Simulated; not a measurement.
# SiC: levels of theory, part 3 of 4

The task, for SiC: compare levels of theory.

DFT LDA, scalar-relativistic, plane waves, PAW, and further levels as typed in the inputs. Earlier steps stand in the parts before.

## Step 4: Relaxing cell and atoms: PBEsol

File input.yaml:

```yaml
crystal:
  lattice:
    - [3.076, 0.0, 0.0]
    - [-1.538, 2.663894142, 0.0]
    - [0.0, 0.0, 5.048]
  atoms:
    - { symbol: Si, position: [0.3333333333, 0.6666666667, 0.0] }
    - { symbol: Si, position: [0.6666666667, 0.3333333333, 0.5] }
    - { symbol: C, position: [0.3333333333, 0.6666666667, 0.385] }
    - { symbol: C, position: [0.6666666667, 0.3333333333, 0.885] }
scf:
  occupations: { method: fixed }
output:
  forces: true
  stress: true
  eigenvalues: true
kpoints:
  mp_grid: { grid: [14, 14, 8] }
hamiltonian:
  xc: pbesol
relax:
  f_tol: 0.003
  max_steps: 80
  cell: { stress_tol: 0.03 }
```

Command:

```console
dft run input.yaml --threads 4 --pin off --max-ram 16384MiB --backend cpu --events-out ev --progress --plain --runs-dir out
```

Log:

```text
Warning: RAYON_NUM_THREADS=4 ignored (pool sized by the plan → 4); use --threads N
Engine: dft, x86_64-unknown-linux-gnu
Pseudopotentials: kind: paw
Pseudopotential: Si, paw, valence charge 4, recommended cutoff 420 eV (normal), Si.paw
Pseudopotential: C, paw, valence charge 4, recommended cutoff 420 eV (normal), C.paw
Functional definition: PBEsol
  exchange = pbesol_x
  correlation = pbesol_c
Crystal: 4 atoms, lattice volume = 41.364 Å³
Basis set: ecut = 420 eV, 785 PW (Γ), exchange–correlation on 48×48×72 points (8 copies of the dense FFT grid, shifted against one another)
Bands: 12, of which v1, the nominal top of the filled ones, is band 8 counted from 1 (7 counted from 0)
Symmetry: 12 space group operations
Space group: P63mc (ITA 186), of the structure as read, at distance tolerance 3.5e-5 Å
k-points: 120 of 1568 (time reversal used)
Non-local potential: Si, projectors of the file, l = 0: 2, l = 1: 2, l = 2: 2
Non-local potential: C, projectors of the file, l = 0: 2, l = 1: 2, l = 2: 1
PAW form: soft (Blöchl's): semilocal exchange-correlation on the pseudo side does not see the compensation charge
PAW frozen core: Si, regenerated for the run's functional, and the local potential with it (the file was generated under x = pbe(κ = 0.804, μ = 0.2195149727645171), c = pbe(β = 0.06672455060314922))
PAW frozen core: C, regenerated for the run's functional, and the local potential with it (the file was generated under x = pbe(κ = 0.804, μ = 0.2195149727645171), c = pbe(β = 0.06672455060314922))
PAW one-centre angular grid: Si, 110 points (default); XC on 64 Gauss nodes
PAW one-centre angular grid: C, 110 points (default); XC on 64 Gauss nodes
Initial density: superposition of atomic densities (neutral atoms: chi_scale 0, normalization atom), corrected by the library's trained network
Initial wavefunctions: pseudopotential atomic-orbital guess
Functional: x = pbesol(κ = 0.804, μ = 0.12345679012345678), c = pbesol(β = 0.046)
SCF iter   1: F=—  HF=-1737.379032 eV  |F-HF|=—  |Δ(HF+E_count)|=         —  Δρ=8.40e-3  dr2=3.57e-2  ethr=1.77e-3  ⟨swp⟩=4.4  Hψ=8293  notcnv=0  defer=233
preconditioner: auto → none  [insulator: Δε(μ)=2.139 eV  Ē_g=11.796 eV  n_scr=2 (ndim 8)  ℏωp=23.1 eV  f_vac=0.000  ε∞_Penn≈4.8]
SCF iter   2: F=—  HF=-1737.369165 eV  |F-HF|=—  |Δ(HF+E_count)|=   9.87e-3  Δρ=2.38e-3  dr2=1.89e-3  ethr=2.23e-4  ⟨swp⟩=2.7  Hψ=3462  notcnv=0  defer=238
SCF iter   3: F=—  HF=-1737.368649 eV  |F-HF|=—  |Δ(HF+E_count)|=   5.15e-4  Δρ=7.58e-4  dr2=1.72e-4  ethr=1.18e-5  ⟨swp⟩=2.0  Hψ=2435  notcnv=0  defer=239
SCF iter   4: F=—  HF=-1737.368645 eV  |F-HF|=—  |Δ(HF+E_count)|=   4.45e-6  Δρ=1.10e-4  dr2=2.49e-6  ethr=1.08e-6  ⟨swp⟩=2.0  Hψ=2398  notcnv=0  defer=8
SCF iter   5: F=—  HF=-1737.368653 eV  |F-HF|=—  |Δ(HF+E_count)|=   7.98e-6  Δρ=9.44e-6  dr2=3.12e-8  ethr=1.55e-8  ⟨swp⟩=2.0  Hψ=2400  notcnv=0
SCF iter   6: F=-1737.368653 eV  HF=-1737.368653 eV  |F-HF|=3.53e-10  |Δ(HF+E_count)|=   6.59e-9  Δρ=2.74e-6  dr2=1.85e-9  ethr=1.95e-10  ⟨swp⟩=4.1  Hψ=7988  notcnv=0
SCF 1 converged in 6 iterations: F = -1737.368653 eV  dr2 = 1.85e-9
relax step   1: F+E_penalty+E_count = -1737.36865270 eV  Δ(F+E_penalty+E_count) = +0.000e0 eV  max|allowed force component| = 7.472e-1 eV/Å  Δτ_max = 0.0000 Å  P = +0.261 GPa  Ω = 41.364 Å³  (6 SCF iters, dr2 threshold 1.00e-7 eV, accepted)
Crystal: 4 atoms, lattice volume = 41.370 Å³
Initial density: handed on by an earlier stage of this run
Initial wavefunctions: those handed on with the density
iter 1 solved again at ethr=1.10e-5 eV; its pass at ethr=3.10e-3 eV (dr2=1.77e-3 eV) is discarded
SCF iter   1: F=—  HF=-1737.390208 eV  |F-HF|=—  |Δ(HF+E_count)|=         —  Δρ=2.25e-3  dr2=1.82e-3  ethr=1.10e-5  ⟨swp⟩=2.5  Hψ=8809  notcnv=0  defer=239
preconditioner: auto → none  [insulator: Δε(μ)=2.302 eV  Ē_g=11.840 eV  n_scr=2 (ndim 8)  ℏωp=23.1 eV  f_vac=0.000  ε∞_Penn≈4.8]
SCF iter   2: F=—  HF=-1737.389602 eV  |F-HF|=—  |Δ(HF+E_count)|=   6.07e-4  Δρ=8.03e-4  dr2=1.57e-4  ethr=1.10e-5  ⟨swp⟩=2.9  Hψ=2560  notcnv=0  defer=239
SCF iter   3: F=—  HF=-1737.389576 eV  |F-HF|=—  |Δ(HF+E_count)|=   2.57e-5  Δρ=1.96e-4  dr2=6.08e-6  ethr=9.78e-7  ⟨swp⟩=2.2  Hψ=2398  notcnv=0  defer=3
SCF iter   4: F=—  HF=-1737.389577 eV  |F-HF|=—  |Δ(HF+E_count)|=   1.42e-6  Δρ=6.18e-5  dr2=1.55e-6  ethr=2.50e-9  ⟨swp⟩=7.1  Hψ=8926  notcnv=0
SCF iter   5: F=-1737.389577 eV  HF=-1737.389577 eV  |F-HF|=5.02e-10  |Δ(HF+E_count)|=   4.52e-7  Δρ=5.06e-6  dr2=4.49e-9  ethr=2.50e-9  ⟨swp⟩=5.7  Hψ=7117  notcnv=0
SCF 2 converged in 5 iterations: F = -1737.389577 eV  dr2 = 4.49e-9
relax step   2: F+E_penalty+E_count = -1737.38957684 eV  Δ(F+E_penalty+E_count) = -2.092e-2 eV  max|allowed force component| = 4.436e-1 eV/Å  Δτ_max = 0.0122 Å  P = +0.161 GPa  Ω = 41.370 Å³  energy of the carried Pulay correction = -1.056e-5 eV  (5 SCF iters, dr2 threshold 4.00e-7 eV, accepted)
Crystal: 4 atoms, lattice volume = 41.282 Å³
iter 1 solved again at ethr=1.80e-4 eV; its pass at ethr=3.10e-3 eV (dr2=2.88e-2 eV) is discarded
SCF iter   1: F=—  HF=-1737.383073 eV  |F-HF|=—  |Δ(HF+E_count)|=         —  Δρ=9.21e-3  dr2=2.93e-2  ethr=1.80e-4  ⟨swp⟩=1.1  Hψ=9290  notcnv=0  defer=181
preconditioner: auto → none  [insulator: Δε(μ)=2.147 eV  Ē_g=11.864 eV  n_scr=2 (ndim 8)  ℏωp=23.1 eV  f_vac=0.000  ε∞_Penn≈4.8]
SCF iter   2: F=—  HF=-1737.370815 eV  |F-HF|=—  |Δ(HF+E_count)|=   1.23e-2  Δρ=2.92e-3  dr2=2.21e-3  ethr=1.80e-4  ⟨swp⟩=2.8  Hψ=2548  notcnv=0  defer=238
SCF iter   3: F=—  HF=-1737.369996 eV  |F-HF|=—  |Δ(HF+E_count)|=   8.19e-4  Δρ=5.70e-4  dr2=7.43e-5  ethr=1.38e-5  ⟨swp⟩=2.5  Hψ=2530  notcnv=0  defer=238
SCF iter   4: F=—  HF=-1737.369949 eV  |F-HF|=—  |Δ(HF+E_count)|=   4.68e-5  Δρ=2.00e-4  dr2=9.80e-6  ethr=4.64e-7  ⟨swp⟩=2.0  Hψ=2364  notcnv=0  defer=22
SCF iter   5: F=-1737.369948 eV  HF=-1737.369948 eV  |F-HF|=4.57e-8  |Δ(HF+E_count)|=   1.30e-6  Δρ=2.42e-5  dr2=1.07e-7  ethr=2.50e-9  ⟨swp⟩=5.4  Hψ=9084  notcnv=0
SCF 3 converged in 5 iterations: F = -1737.369948 eV  dr2 = 1.07e-7
relax step   3: F+E_penalty+E_count = -1737.36994807 eV  Δ(F+E_penalty+E_count) = +1.963e-2 eV  max|allowed force component| = 5.432e-1 eV/Å  Δτ_max = 0.0185 Å  P = +0.649 GPa  Ω = 41.282 Å³  energy of the carried Pulay correction = +1.523e-4 eV  (5 SCF iters, dr2 threshold 4.00e-7 eV, rejected (line search))
Crystal: 4 atoms, lattice volume = 41.344 Å³
iter 1 solved again at ethr=6.52e-5 eV; its pass at ethr=3.10e-3 eV (dr2=1.04e-2 eV) is discarded
SCF iter   1: F=—  HF=-1737.409262 eV  |F-HF|=—  |Δ(HF+E_count)|=         —  Δρ=5.46e-3  dr2=1.03e-2  ethr=6.52e-5  ⟨swp⟩=1.1  Hψ=8903  notcnv=0  defer=213
preconditioner: auto → none  [insulator: Δε(μ)=2.237 eV  Ē_g=11.844 eV  n_scr=2 (ndim 8)  ℏωp=23.1 eV  f_vac=0.000  ε∞_Penn≈4.8]
SCF iter   2: F=—  HF=-1737.404941 eV  |F-HF|=—  |Δ(HF+E_count)|=   4.32e-3  Δρ=1.80e-3  dr2=8.35e-4  ethr=6.43e-5  ⟨swp⟩=2.8  Hψ=2575  notcnv=0  defer=239
SCF iter   3: F=—  HF=-1737.404626 eV  |F-HF|=—  |Δ(HF+E_count)|=   3.15e-4  Δρ=3.55e-4  dr2=3.09e-5  ethr=5.22e-6  ⟨swp⟩=2.5  Hψ=2529  notcnv=0  defer=239
SCF iter   4: F=—  HF=-1737.404598 eV  |F-HF|=—  |Δ(HF+E_count)|=   2.83e-5  Δρ=1.23e-4  dr2=3.01e-6  ethr=1.93e-7  ⟨swp⟩=2.0  Hψ=2368  notcnv=0  defer=3
SCF iter   5: F=—  HF=-1737.404598 eV  |F-HF|=—  |Δ(HF+E_count)|=   2.78e-7  Δρ=2.56e-5  dr2=9.74e-8  ethr=1.88e-8  ⟨swp⟩=2.4  Hψ=2432  notcnv=0
SCF iter   6: F=—  HF=-1737.404597 eV  |F-HF|=—  |Δ(HF+E_count)|=   4.67e-7  Δρ=2.50e-6  dr2=8.90e-10  ethr=6.09e-10  ⟨swp⟩=2.0  Hψ=2327  notcnv=0
SCF iter   7: F=-1737.404597 eV  HF=-1737.404597 eV  |F-HF|=2.73e-12  |Δ(HF+E_count)|=  9.00e-10  Δρ=1.26e-7  dr2=2.60e-12  ethr=1.00e-12  ⟨swp⟩=4.9  Hψ=8162  notcnv=0
SCF 4 converged in 7 iterations: F = -1737.404597 eV  dr2 = 2.60e-12
relax step   4: F+E_penalty+E_count = -1737.40459735 eV  Δ(F+E_penalty+E_count) = -1.502e-2 eV  max|allowed force component| = 1.016e-3 eV/Å  Δτ_max = 0.0109 Å  P = +0.090 GPa  Ω = 41.344 Å³  energy of the carried Pulay correction = +3.802e-5 eV  (7 SCF iters, accepted)
Crystal: 4 atoms, lattice volume = 41.355 Å³
iter 1 solved again at ethr=1.48e-8 eV; its pass at ethr=3.10e-3 eV (dr2=2.37e-6 eV) is discarded
SCF iter   1: F=—  HF=-1737.404605 eV  |F-HF|=—  |Δ(HF+E_count)|=         —  Δρ=6.78e-5  dr2=2.32e-6  ethr=1.48e-8  ⟨swp⟩=1.0  Hψ=7680  notcnv=0
preconditioner: auto → none  [insulator: Δε(μ)=2.208 eV  Ē_g=11.845 eV  n_scr=2 (ndim 8)  ℏωp=23.1 eV  f_vac=0.000  ε∞_Penn≈4.8]
SCF iter   2: F=—  HF=-1737.404581 eV  |F-HF|=—  |Δ(HF+E_count)|=   2.36e-5  Δρ=1.63e-5  dr2=9.03e-8  ethr=1.45e-8  ⟨swp⟩=2.0  Hψ=2370  notcnv=0
SCF iter   3: F=-1737.404581 eV  HF=-1737.404581 eV  |F-HF|=2.45e-9  |Δ(HF+E_count)|=   2.78e-8  Δρ=4.82e-6  dr2=8.23e-9  ethr=1.34e-10  ⟨swp⟩=5.6  Hψ=7353  notcnv=0
SCF 5 converged in 3 iterations: F = -1737.404581 eV  dr2 = 8.23e-9
relax step   5: F+E_penalty+E_count = -1737.40458098 eV  Δ(F+E_penalty+E_count) = +1.637e-5 eV  max|allowed force component| = 2.690e-4 eV/Å  Δτ_max = 0.0000 Å  P = +0.030 GPa  Ω = 41.355 Å³  energy of the carried Pulay correction = +1.745e-5 eV  (3 SCF iters, dr2 threshold 2.14e-8 eV, accepted)
Crystal: 4 atoms, lattice volume = 41.360 Å³
iter 1 solved again at ethr=4.04e-9 eV; its pass at ethr=3.10e-3 eV (dr2=6.47e-7 eV) is discarded
SCF iter   1: F=—  HF=-1737.404594 eV  |F-HF|=—  |Δ(HF+E_count)|=         —  Δρ=3.47e-5  dr2=6.36e-7  ethr=4.04e-9  ⟨swp⟩=1.0  Hψ=7680  notcnv=0
preconditioner: auto → none  [insulator: Δε(μ)=2.209 eV  Ē_g=11.844 eV  n_scr=2 (ndim 8)  ℏωp=23.1 eV  f_vac=0.000  ε∞_Penn≈4.8]
SCF iter   2: F=—  HF=-1737.404571 eV  |F-HF|=—  |Δ(HF+E_count)|=   2.30e-5  Δρ=9.40e-6  dr2=2.71e-8  ethr=3.97e-9  ⟨swp⟩=2.0  Hψ=2371  notcnv=0
SCF iter   3: F=—  HF=-1737.404571 eV  |F-HF|=—  |Δ(HF+E_count)|=   7.53e-9  Δρ=3.23e-6  dr2=3.69e-9  ethr=1.61e-11  ⟨swp⟩=5.8  Hψ=7422  notcnv=0
SCF iter   4: F=-1737.404571 eV  HF=-1737.404571 eV  |F-HF|=1.84e-11  |Δ(HF+E_count)|=  5.81e-10  Δρ=7.89e-7  dr2=1.98e-10  ethr=1.61e-11  ⟨swp⟩=4.0  Hψ=4753  notcnv=0
SCF 6 converged in 4 iterations: F = -1737.404571 eV  dr2 = 1.98e-10
relax step   6: F+E_penalty+E_count = -1737.40457110 eV  Δ(F+E_penalty+E_count) = +9.878e-6 eV  max|allowed force component| = 8.469e-5 eV/Å  Δτ_max = 0.0000 Å  P = -0.001 GPa  Ω = 41.360 Å³  energy of the carried Pulay correction = +7.048e-6 eV  (4 SCF iters, dr2 threshold 2.57e-9 eV, accepted)
Initial wavefunctions: pseudopotential atomic-orbital guess (no wavefunctions were taken with the density)
iter 1 solved again at ethr=5.61e-8 eV; its pass at ethr=3.10e-3 eV (dr2=8.98e-6 eV) is discarded
SCF iter   1: F=—  HF=-1737.404588 eV  |F-HF|=—  |Δ(HF+E_count)|=         —  Δρ=2.69e-6  dr2=1.61e-9  ethr=5.61e-8  ⟨swp⟩=3.1  Hψ=12294  notcnv=0  defer=237
eigensolver tolerance schedule: the retry pair's looser diagonalisation over-reported the residual by 5564.59 of it (diagonalisation noise at 0.11 of the residual, at the tolerance the schedule requests for it); recorded, not acted on — ethr = c·dr2/N_el stays at c = 1.0e-1
preconditioner: auto → none  [insulator: Δε(μ)=2.210 eV  Ē_g=11.845 eV  n_scr=2 (ndim 8)  ℏωp=23.1 eV  f_vac=0.000  ε∞_Penn≈4.8]
SCF iter   2: F=—  HF=-1737.404566 eV  |F-HF|=—  |Δ(HF+E_count)|=   2.22e-5  Δρ=1.43e-6  dr2=4.91e-10  ethr=1.01e-11  ⟨swp⟩=3.1  Hψ=3232  notcnv=0  defer=183
SCF iter   3: F=—  HF=-1737.404566 eV  |F-HF|=—  |Δ(HF+E_count)|=  8.09e-11  Δρ=8.72e-7  dr2=1.40e-10  ethr=3.07e-12  ⟨swp⟩=1.6  Hψ=1839  notcnv=0  defer=183
SCF iter   4: F=—  HF=-1737.404566 eV  |F-HF|=—  |Δ(HF+E_count)|=  2.27e-12  Δρ=2.81e-7  dr2=2.08e-11  ethr=1.00e-12  ⟨swp⟩=1.8  Hψ=2096  notcnv=0  defer=183
SCF iter   5: F=-1737.404566 eV  HF=-1737.404566 eV  |F-HF|=4.55e-13  |Δ(HF+E_count)|=  2.73e-12  Δρ=3.84e-8  dr2=5.54e-13  ethr=1.00e-12  ⟨swp⟩=8.1  Hψ=8941  notcnv=0
SCF 7 converged in 5 iterations: F = -1737.404566 eV  dr2 = 5.54e-13
relax step   7: F+E_penalty+E_count = -1737.40456589 eV  Δ(F+E_penalty+E_count) = +5.211e-6 eV  max|allowed force component| = 8.737e-5 eV/Å  Δτ_max = 0.0000 Å  P = +0.001 GPa  Ω = 41.360 Å³  stress off target by 9.84e-4 GPa  SCF on the basis re-selected at this cell (its energy is not comparable with the rows above)  (5 SCF iters)
basis re-selected at this cell: Δ(F+E_penalty+E_count) = +5.211e-6 eV, ΔP = +0.001 GPa vs the last step (what re-selecting the basis moved, of the pressure what is left beyond the Pulay correction that the steps carried, after the strain that the cell walked since its last selection, with what the two solves' SCF thresholds leave and, on support functions, any second-order correction that the steps lacked; it is no measure of the basis error at this ecutwfc). This SCF's stress stands 9.84e-4 GPa from its target on what of the cell is left free (relax.cell.stress_tol is 3.00e-2 GPa) and its largest allowed force component is 8.74e-5 eV/Å (relax.f_tol is 3.00e-3 eV/Å): within both
SCF converged after 5 iterations
Free energy (F): -1737.404566 eV
Harris-Foulkes:  -1737.404566 eV  (|F-HF|=4.55e-13)
Internal energy: -1737.404566 eV  (E = F + TS)
E sigma→0 (E₀):  -1737.404566 eV
Fermi energy:    9.571649 eV
--- Per-component energies (eV) ---
  E_band       = 56.298238
  E_kinetic    = 270.702742
  E_local      = -209.279811  (includes V_loc(G=0)·N_el)
  E_nonlocal   = 103.935573
  E_hartree    = 63.970219
  E_xc         = -209.319582
  E_vxc        = -218.400659  (∫ρ·V_xc dr)
  E_paw        = -1188.667589  (= ΣΔE_a)
  E_vpaw       = -18.600072  (= ΣTr[D̂ρ^β])
  E_aug_tail   = 0.000028  (compensation charges beyond the density's cutoff)
  E_ewald      = -568.851470
  E_core_change = 0.105322  (= ΣΔE_core)
  E_smearing   = -0.000000  (= −TS)
  E_closure    = -0.000000  (closes the sum)
  Σ components = -1737.404566   (vs F -1737.404566, Δ=0.00e0)
--- Forces (eV/Å), atoms counted from 1 ---
  atom   1  Si    -0.00000000     0.00000000     0.00008765
  atom   2  Si     0.00000000    -0.00000000     0.00008765
  atom   3  C     -0.00000000     0.00000000    -0.00008710
  atom   4  C      0.00000000    -0.00000000    -0.00008710
  max |Σ_I F_I| component: 1.11e-6 eV/Å
--- Stress (GPa, compression-positive) ---
        0.000984      -0.000000      -0.000000
        0.000000       0.000984      -0.000000
       -0.000000      -0.000000       0.000160
  P = ⅓ Tr σ = 0.0007 GPa (0.007 kbar)
--- Band table (eV; the first three rows and the last of 120) ---
  k-point 0: bands = ["-6.0155", "-2.4124", "0.8125", "8.2493", "8.2493", "9.4599", "9.5716", "9.5716", "14.3056", "15.7087", "16.1678", "16.1678"]
  k-point 1: bands = ["-5.9388", "-2.7534", "1.2781", "8.2923", "8.2923", "9.0251", "9.5125", "9.5125", "14.3762", "16.0293", "16.1908", "16.1908"]
  k-point 2: bands = ["-5.7098", "-3.4494", "2.3435", "7.9493", "8.4177", "8.4177", "9.3490", "9.3490", "14.5862", "16.2863", "16.2863", "16.5144"]
  k-point 119: bands = ["-1.2247", "-1.2247", "1.7715", "1.7715", "4.0026", "4.0026", "7.8078", "7.8078", "14.4518", "14.4518", "15.6205", "15.6205"]
--- Relaxed structure (6 steps of the walk, 5 accepted, 1 SCFs on fresh bases) ---
  F+E_penalty+E_count = -1737.40456589 eV   max|allowed force component| = 8.737e-5 eV/Å   (the final SCF, on the basis selected at the relaxed cell)
  cell:  # Å, volume = 41.3602 Å³
    - [3.0759400017845127, 0.0, -1.1419874844519697e-34]
    - [-1.5379700008922563, 2.6638421820621394, 1.8072314576501005e-34]
    - [-1.8741068990760187e-34, 2.3426336238450233e-34, 5.047734047839742]
  atoms:
    - { symbol: Si, position: [0.3333333333333333, 0.6666666666666666, 0.004590780491538712] }
    - { symbol: Si, position: [0.6666666666666665, 0.3333333333333333, 0.5045907804915387] }
    - { symbol: C, position: [0.3333333333333333, 0.6666666666666666, 0.3804092195084613] }
    - { symbol: C, position: [0.6666666666666665, 0.3333333333333333, 0.8804092195084612] }
```

Run time: 10 s. Hardware: 4 threads of Intel Xeon Platinum 8488C (Sapphire Rapids), shared host; peak memory 0.46 GiB.

Step by step:

| step | energy from step 1 (eV/cell) | largest force component (eV/Å) | pressure (GPa) | volume (Å³) |
| --- | --- | --- | --- | --- |
| 1 | 0.0000 | 0.7472 | 0.26 | 41.36 |
| 2 | -0.0209 | 0.4436 | 0.16 | 41.37 |
| 3 | -0.0013 | 0.5432 | 0.65 | 41.28 |
| 4 | -0.0359 | 0.0010 | 0.09 | 41.34 |
| 5 | -0.0359 | 0.0003 | 0.03 | 41.35 |
| 6 | -0.0359 | 0.0001 | 0.00 | 41.36 |
| 7 | -0.0359 | 0.0001 | 0.00 | 41.36 |

Step 1 is the start. Step 7 repeats the geometry before it on a plane-wave basis chosen anew for that cell, so its energy need not be comparable with the rows above. Step 3 was tried and not accepted.

|  | before | after | change |
| --- | --- | --- | --- |
| a (Å) | 3.076 | 3.076 | 0.0 % |
| b (Å) | 3.076 | 3.076 | 0.0 % |
| c (Å) | 5.048 | 5.048 | 0.0 % |
| volume (Å³/atom) | 10.34 | 10.34 | 0.0 % |
| shortest distance (Å) | 1.868 | 1.883 | +0.8 % |
| space group (0.01 Å) | P6_3mc | P6_3mc | same |

Forces and stress were held to the start's 12 operations: a distortion of lower symmetry was not tested.

(Continued in part 4 of 4.)
